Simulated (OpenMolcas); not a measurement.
# A workflow on C4H8 (SMILES C=C(C)C)

We compute a single-point energy (HF/ANO-R0), then the energy (CASSCF(2,2)/ANO-R1), then the energy along one coordinate (CASPT2(2,2)/ANO-R1), then an energy scan (SC-NEVPT2(2,2)/ANO-R1), then the energy along one coordinate (MC-PDFT[tPBE](2,2)/ANO-R1) of C4H8. 

The results are computed with OpenMolcas 26.06.

**What is known from experiment.**

Isobutene, C₄H₈: measured properties of the free molecule

Millimetre and submillimetre absorption spectroscopy of low-pressure gas at room temperature gives the rotational constants of the main isotopologue in its ground vibrational state: A = 9133.36452 ± 0.00012 MHz, B = 8381.87456 ± 0.00012 MHz and C = 4615.97690 ± 0.00011 MHz [1]. These constants include zero-point vibrational averaging, whose effect far exceeds the quoted uncertainties; constants computed from an equilibrium geometry would normally be slightly larger.

Gas-phase infrared spectroscopy, quoted from earlier work, places the A₁ fundamental ν₄ at 1661.1 cm⁻¹ [1]. For ν₁₉ (B₁) and ν₂₂ (B₂), the middle of three band features lies at 889.7 and 3086.0 cm⁻¹ respectively [1]. The B₁ and B₂ labels exchange if the molecular axes are chosen differently. All three are anharmonic fundamentals; for the C–H stretch ν₂₂, the harmonic frequency is higher by roughly 100 cm⁻¹ or more.

Two kinds of spectroscopy give the barrier to methyl internal rotation, both quoted from earlier work. Torsional vibrations in the gas phase lead to an effective barrier of 728 ± 3 cm⁻¹, or about 2.1 kcal/mol, while a microwave study gives 2.21 kcal/mol; the source regards the two as similar, and reports a higher barrier from the solid [1]. The gas-phase difference may come from the models used to extract the barrier. An old compiled value is 9.2 kJ/mol [7], close to the microwave result.

Compiled thermochemical data give an ideal-gas formation enthalpy of −17.9 kJ/mol at 298 K [2]. An older compilation has −3.343 kcal/mol [3], less negative than the modern value of about −4.0 kcal/mol. The compiled enthalpy of combustion to liquid water, −647.2 kcal/mol [8], is also old, and about 2 kcal/mol too large in magnitude.

Other compiled values are a first ionisation energy of 9.23 eV [4], a dipole moment of 0.5 debye [5] and, from proton NMR, a shift of 4.6 ppm for the olefinic =CH₂ protons [6]. They serve as general checks rather than fine tests.

Sources

[1] "Millimetre and submillimetre spectroscopy of isobutene and its detection in the molecular cloud G+0.693" (2023, arXiv:2309.17236)
[2] a printed reference work, on hydrocarbon photochemistry in outer planet atmospheres
[3] a printed reference work, on heats and free energies of formation of compounds
[4] a printed reference work, on ionisation energies of atoms and small molecules
[5] a printed reference work, on calculated versus experimental dipole moments of hydrocarbons
[6] a printed reference work, on proton NMR chemical shifts of organic compounds
[7] a printed reference work, on rotational constants, vibrational frequencies and rotation barriers of molecules
[8] a printed reference work, on heats of combustion of organic compounds

This is context; the session makes no direct comparison.

**1. The molecule**

The species is C4H8 (12 atoms), meant as a singlet with charge 0. SMILES: `C=C(C)C`. The coordinates come from a PBE0-D4/def2-TZVP relaxation.

Bond lengths: C1–C2 1.329 Å, C2–C3 1.496 Å, C2–C4 1.496 Å, C1–H5 1.085 Å, C1–H6 1.085 Å, C3–H7 1.095 Å, C3–H8 1.091 Å, C3–H9 1.095 Å, C4–H10 1.095 Å, C4–H11 1.091 Å, C4–H12 1.095 Å. Some angles: C1–C2–C3 122.2°, C1–C2–C4 122.2°, C3–C2–C4 115.7°, C2–C1–H5 121.4°, C2–C1–H6 121.4°, C2–C3–H7 110.8°, C2–C3–H8 111.8°, C2–C3–H9 110.8°, C2–C4–H10 110.8°, C2–C4–H11 111.8°.

**2. The energy at HF/ANO-R0 (sfX2C) (run 1)**

Contents of input.xyz:

```xyz
12

C     -0.574120     1.411480    -0.250890
C     -0.080110     0.196690    -0.034980
C      0.052960    -0.375770     1.340390
C      0.379100    -0.686080    -1.151630
H     -0.665480     1.815140    -1.253360
H     -0.904100     2.041770     0.567700
H     -0.516670    -1.306910     1.430310
H     -0.299190     0.318290     2.104310
H      1.096630    -0.627710     1.556930
H     -0.178340    -1.628870    -1.155760
H      0.254300    -0.208180    -2.123920
H      1.435040    -0.949860    -1.029100
```

Contents of step1.input:

```
* C4H8 Hartree-Fock

&GATEWAY
 COORD = input.xyz
 BASIS = ANO-R0
 GROUP = NoSym

&SEWARD

&SCF
 PRORBITALS = 0

&LOCALISATION
 OCCUPIED
 FREEZE
 PIPEK-MEZEY

&LOCALISATION
 FILEORB = $Project.LocOrb
 VIRTUAL
 PIPEK-MEZEY
```

The run is started by

```sh
$ export MOLCAS_MEM=1860
$ pymolcas step1.input > step1.log
```

The log of the run:

```text
--- Start Module: gateway ---
[...]
--- Stop Module: gateway /rc=_RC_ALL_IS_WELL_ ---
[...]
      Basis functions           28
[...]
       Convergence after  11 Iterations
[...]
::    Total SCF energy                               -155.4594977680
[...]
      Total spin, S                                     0.0000000000
[...]
      Total electronic charge=   32.000000
      Total            charge=   -0.000000
[...]
      Dipole Moment (debye):
      Origin of the operator (angstrom)=   -0.0436    0.1071   -0.0190
                   X=  2.1465E-01               Y= -5.2921E-01               Z=  9.3977E-02           Total=  5.7877E-01
      Quadrupole Moment (debye*angstrom):
[...]
--- Start Module: localisation ---
[...]
--- Stop Module: localisation /rc=_RC_ALL_IS_WELL_ ---
--- Start Module: localisation ---
[...]
--- Stop Module: localisation /rc=_RC_ALL_IS_WELL_ ---
[...]
```

Run time: 2 s. Hardware: 1 thread of Intel Xeon 6975P-C (Granite Rapids), shared host; peak memory 0.38 GiB.

**3. A single-point energy at CASSCF(2,2)/ANO-R1 (sfX2C, RICD fitting) (run 2)**

input.xyz is that of step 2.

Contents of step2.inp:

```
&GATEWAY
  COORD
  input.xyz
  BASIS
  ANO-R0
  GROUP
  NoSym

&SEWARD

&RASSCF
  FILEORB
  $CurrDir/step1.LocOrb
  ALTER
  2
  1 7 16
  1 17 21
  SPIN
  1
  NACTEL
  2 0 0
  INACTIVE
  15
  RAS2
  2
  ORBLISTING
  Nothing
>>> COPY $Project.RunFile RUNFIL1
>>> COPY $Project.RasOrb INPORB

&GATEWAY
  COORD
  input.xyz
  BASIS
  ANO-R1
  GROUP
  NoSym
  RICD

&SEWARD
>>> COPY $Project.RunFile RUNFIL2

&EXPBAS

&RASSCF
  FILEORB
  $Project.ExpOrb
  SPIN
  1
  NACTEL
  2 0 0
  INACTIVE
  15
  RAS2
  2
  ORBLISTING
  Nothing
  ORBAPPEAR
  Compact
```

The run is started by

```sh
$ export MOLCAS_MEM=1860
$ pymolcas step2.inp > step2.log
```

The log of the run:

```text
--- Start Module: gateway ---
[...]
      Basis functions           28
[...]
      Number of active orbitals                  2
[...]
      Spin quantum number                      0.0
[...]
      Active orbitals                            2
[...]
      Number of CSFs                             3
[...]
      Number of root(s) required                 1
[...]
      Convergence after 11 iterations
[...]
      printout of CI-coefficients larger than  0.05 for root  1
      energy=    -155.470037
      conf/sym  11     Coeff  Weight
             1  20   0.99596 0.99194
             3  02  -0.08977 0.00806
      Natural orbitals and occupation numbers for root  1
      sym 1:   1.983884   0.016116
      ************************************************************************************************************************
      *                                                    Final results                                                     *
[...]
::    RASSCF root number  1 Total energy:   -155.47003670
[...]
      Basis functions           96
[...]
      Convergence after 13 iterations
[...]
      Natural orbitals and occupation numbers for root  1
      sym 1:   1.983532   0.016468
      ************************************************************************************************************************
      *                                                    Final results                                                     *
[...]
::    RASSCF root number  1 Total energy:   -156.23363916
[...]
      Total electronic charge=   32.000000
      Total            charge=   -0.000000
[...]
      Dipole Moment (debye):
      Origin of the operator (angstrom)=   -0.0436    0.1071   -0.0190
                   X=  1.9611E-01               Y= -4.8465E-01               Z=  9.4969E-02           Total=  5.3138E-01
      Quadrupole Moment (debye*angstrom):
[...]
```

Wall time 6.3 s (1 thread of Intel Xeon 6975P-C (Granite Rapids), shared host); peak memory 0.38 GiB.

**4. The energy along one coordinate at CASPT2(2,2)/ANO-R1 (sfX2C, RICD fitting, ipea shift 0.25 Eh, pt2 variant SS) (run 3)**

Contents of step3.input:

```
* C4H8 CASPT2
>>> COPY $CurrDir/step2.RasOrb $Project.RasOrb
>>> ForEach K in (1, 2, 3, 4, 5, 6, 7, 8, 9)
&GATEWAY
COORD=$CurrDir/point$K.xyz
BASIS=ANO-R1
GROUP=NoSym
RICD
&SEWARD
&RASSCF
FILEORB=$Project.RasOrb
SPIN=1
NACTEL=2 0 0
INACTIVE=15
RAS2=2
ORBLISTING=Nothing
ORBAPPEAR=Compact
&CASPT2
IMAGINARY=0.2
FROZEN=4
>>> EndDo
```

The run is started by

```sh
$ export MOLCAS_MEM=1860
$ pymolcas step3.input > step3.log
```

The log of the run:

```text
[...]
      Basis functions           96
[...]
      Number of active orbitals                  2
[...]
      Spin quantum number                      0.0
[...]
      Active orbitals                            2
[...]
      Number of CSFs                             3
[...]
      Number of root(s) required                 1
[...]
      Convergence after  9 iterations
[...]
      printout of CI-coefficients larger than  0.05 for root  1
      energy=    -156.222363
      conf/sym  11     Coeff  Weight
             1  20   0.99712 0.99425
             3  02  -0.07584 0.00575
      Natural orbitals and occupation numbers for root  1
      sym 1:   1.988498   0.011502
      ************************************************************************************************************************
      *                                                    Final results                                                     *
[...]
::    RASSCF root number  1 Total energy:   -156.22236331
[...]
::    CASPT2 Root  1     Total energy:   -156.78478203
[...]
      Convergence after  9 iterations
[...]
      Natural orbitals and occupation numbers for root  1
      sym 1:   1.983507   0.016493
      ************************************************************************************************************************
      *                                                    Final results                                                     *
[...]
      Convergence after 10 iterations
[...]
      Convergence after 10 iterations
[...]
      Convergence after 10 iterations
[...]
::    RASSCF root number  1 Total energy:   -156.07046351
[...]
::    CASPT2 Root  1     Total energy:   -156.62284665
[...]
      Convergence after 10 iterations
[...]
::    RASSCF root number  1 Total energy:   -156.05973345
[...]
      Reference weight:           0.83485
[...]
::    CASPT2 Root  1     Total energy:   -156.60951771
[...]
```

Run time: 43 s. Hardware: 1 thread of Intel Xeon 6975P-C (Granite Rapids), shared host; peak memory 0.083 GiB.

The scan, from its lowest point:

| H5–C1 (Å) | energy (kJ/mol) |
| --- | --- |
| 0.976 | 28.1 |
| 1.085 | 0.0 |
| 1.193 | 14.2 |
| 1.356 | 73.0 |
| 1.573 | 171.8 |
| 1.844 | 284.6 |
| 2.169 | 382.2 |
| 2.603 | 453.2 |
| 3.254 | 488.2 |

**5. The energy along one coordinate at SC-NEVPT2(2,2)/ANO-R1 (sfX2C, RICD fitting, pt2 variant SC-NEVPT2) (run 4)**

Contents of step4.inp:

```
* C4H8 NEVPT2
>>> COPY $CurrDir/step2.RasOrb $Project.RasOrb
>>> ForEach K in (1, 2, 3, 4, 5, 6, 7, 8, 9)

&gateway
 coord=$CurrDir/point$K.xyz
 basis=ANO-R1
 group=NoSym
 ricd

&seward

&rasscf
 fileorb=$Project.RasOrb
 spin=1
 nactel=2 0 0
 inactive=15
 ras2=2
 orblisting=Nothing
 orbappear=Compact

&caspt2
 sc-nevpt2
 frozen=4
>>> EndDo
```

The run is started by

```sh
$ export MOLCAS_MEM=1860
$ pymolcas step4.inp > step4.log
```

The log of the run:

```text
--- Start Module: gateway ---
[...]
      Basis functions           96
[...]
      Number of active orbitals                  2
[...]
      Spin quantum number                      0.0
[...]
      Active orbitals                            2
[...]
      Number of CSFs                             3
[...]
      Number of root(s) required                 1
[...]
      Convergence after  9 iterations
[...]
      printout of CI-coefficients larger than  0.05 for root  1
      energy=    -156.222363
      conf/sym  11     Coeff  Weight
             1  20   0.99712 0.99425
             3  02  -0.07584 0.00575
      Natural orbitals and occupation numbers for root  1
      sym 1:   1.988498   0.011502
      ************************************************************************************************************************
      *                                                    Final results                                                     *
[...]
::    RASSCF root number  1 Total energy:   -156.22236331
[...]
::    SC-NEVPT2 Root  1     Total energy:   -156.78110462
[...]
      Convergence after  9 iterations
[...]
      Natural orbitals and occupation numbers for root  1
      sym 1:   1.983507   0.016493
      ************************************************************************************************************************
      *                                                    Final results                                                     *
[...]
      Convergence after 10 iterations
[...]
      Convergence after 10 iterations
[...]
      Convergence after 10 iterations
[...]
::    RASSCF root number  1 Total energy:   -156.07046351
[...]
::    SC-NEVPT2 Root  1     Total energy:   -156.61918711
[...]
      Convergence after 10 iterations
[...]
::    RASSCF root number  1 Total energy:   -156.05973345
[...]
::    SC-NEVPT2 Root  1     Total energy:   -156.60620067
[...]
```

Run time: 40 s. Hardware: 1 thread of Intel Xeon 6975P-C (Granite Rapids), shared host; peak memory 0.083 GiB.

The scan, from its lowest point:

| H5–C1 (Å) | energy (kJ/mol) |
| --- | --- |
| 0.976 | 28.9 |
| 1.085 | 0.0 |
| 1.193 | 13.4 |
| 1.356 | 71.2 |
| 1.573 | 169.5 |
| 1.844 | 282.9 |
| 2.169 | 382.1 |
| 2.603 | 454.0 |
| 3.254 | 488.1 |

**6. The energy along one coordinate at MC-PDFT[tPBE](2,2)/ANO-R1 (sfX2C, RICD fitting) (run 5)**

Contents of step5.inp:

```
>>> EXPORT MOLCAS_PRINT=2
>>> COPY $CurrDir/step2.RasOrb $Project.RasOrb
>>> ForEach K in (1, 2, 3, 4, 5, 6, 7, 8, 9)

&gateway
  coord=$CurrDir/point$K.xyz
  basis=ANO-R1
  group=NoSym
  ricd

&seward

&rasscf
  fileorb=$Project.RasOrb
  spin=1
  nactel=2 0 0
  inactive=15
  ras2=2
  orblisting=Nothing
  orbappear=Compact

&mcpdft
  ksdft=T:PBE
>>> EndDo
```

The run is started by

```sh
$ export MOLCAS_MEM=1860
$ pymolcas step5.inp > step5.log
```

The log of the run:

```text
--- Start Module: gateway ---
[...]
      Basis functions           96
[...]
      Number of active orbitals                  2
[...]
      Spin quantum number                      0.0
[...]
      Active orbitals                            2
[...]
      Number of CSFs                             3
[...]
      Number of root(s) required                 1
[...]
      Convergence after  9 iterations
[...]
      printout of CI-coefficients larger than  0.05 for root  1
      energy=    -156.222363
      conf/sym  11     Coeff  Weight
             1  20   0.99712 0.99425
             3  02  -0.07584 0.00575
      Natural orbitals and occupation numbers for root  1
      sym 1:   1.988498   0.011502
      ************************************************************************************************************************
      *                                                    Final results                                                     *
[...]
::    RASSCF root number  1 Total energy:   -156.22236331
[...]
::    MCPDFT root number  1 Total energy:   -157.06020319
[...]
      Convergence after  9 iterations
[...]
      Natural orbitals and occupation numbers for root  1
      sym 1:   1.983507   0.016493
      ************************************************************************************************************************
      *                                                    Final results                                                     *
[...]
      Convergence after 10 iterations
[...]
      Convergence after 10 iterations
[...]
      Convergence after 10 iterations
[...]
::    RASSCF root number  1 Total energy:   -156.07046351
[...]
::    MCPDFT root number  1 Total energy:   -156.89042955
[...]
      Convergence after 10 iterations
[...]
::    RASSCF root number  1 Total energy:   -156.05973345
[...]
::    MCPDFT root number  1 Total energy:   -156.87612090
[...]
```

Run time: 48 s. Hardware: 1 thread of Intel Xeon 6975P-C (Granite Rapids), shared host; peak memory 0.083 GiB.

The scan, from its lowest point:

| H5–C1 (Å) | energy (kJ/mol) |
| --- | --- |
| 0.976 | 28.7 |
| 1.085 | 0.0 |
| 1.193 | 13.2 |
| 1.356 | 70.9 |
| 1.573 | 170.0 |
| 1.844 | 286.9 |
| 2.169 | 393.4 |
| 2.603 | 474.4 |
| 3.254 | 512.0 |

**7. Summary of results**

| quantity | value |
| --- | --- |
| run 1, HF/ANO-R0: total energy | -155.45950 Eh |
| run 1, HF/ANO-R0: dipole moment | 0.58 D |
| run 1, HF/ANO-R0: HOMO energy | -11.22 eV |
| run 1, HF/ANO-R0: LUMO energy | 4.14 eV |
| run 1, HF/ANO-R0: HOMO–LUMO gap | 15.36 eV |
| run 2, CASSCF(2,2)/ANO-R1: total energy | -156.23364 Eh |
| run 2, CASSCF(2,2)/ANO-R1: dipole moment (CASSCF density) | 0.53 D |
| run 3, CASPT2(2,2)/ANO-R1: lowest energy of the scan | -156.79548 Eh |
| run 4, SC-NEVPT2(2,2)/ANO-R1: lowest energy of the scan | -156.79212 Eh |
| run 5, MC-PDFT[tPBE](2,2)/ANO-R1: lowest energy of the scan | -157.07112 Eh |
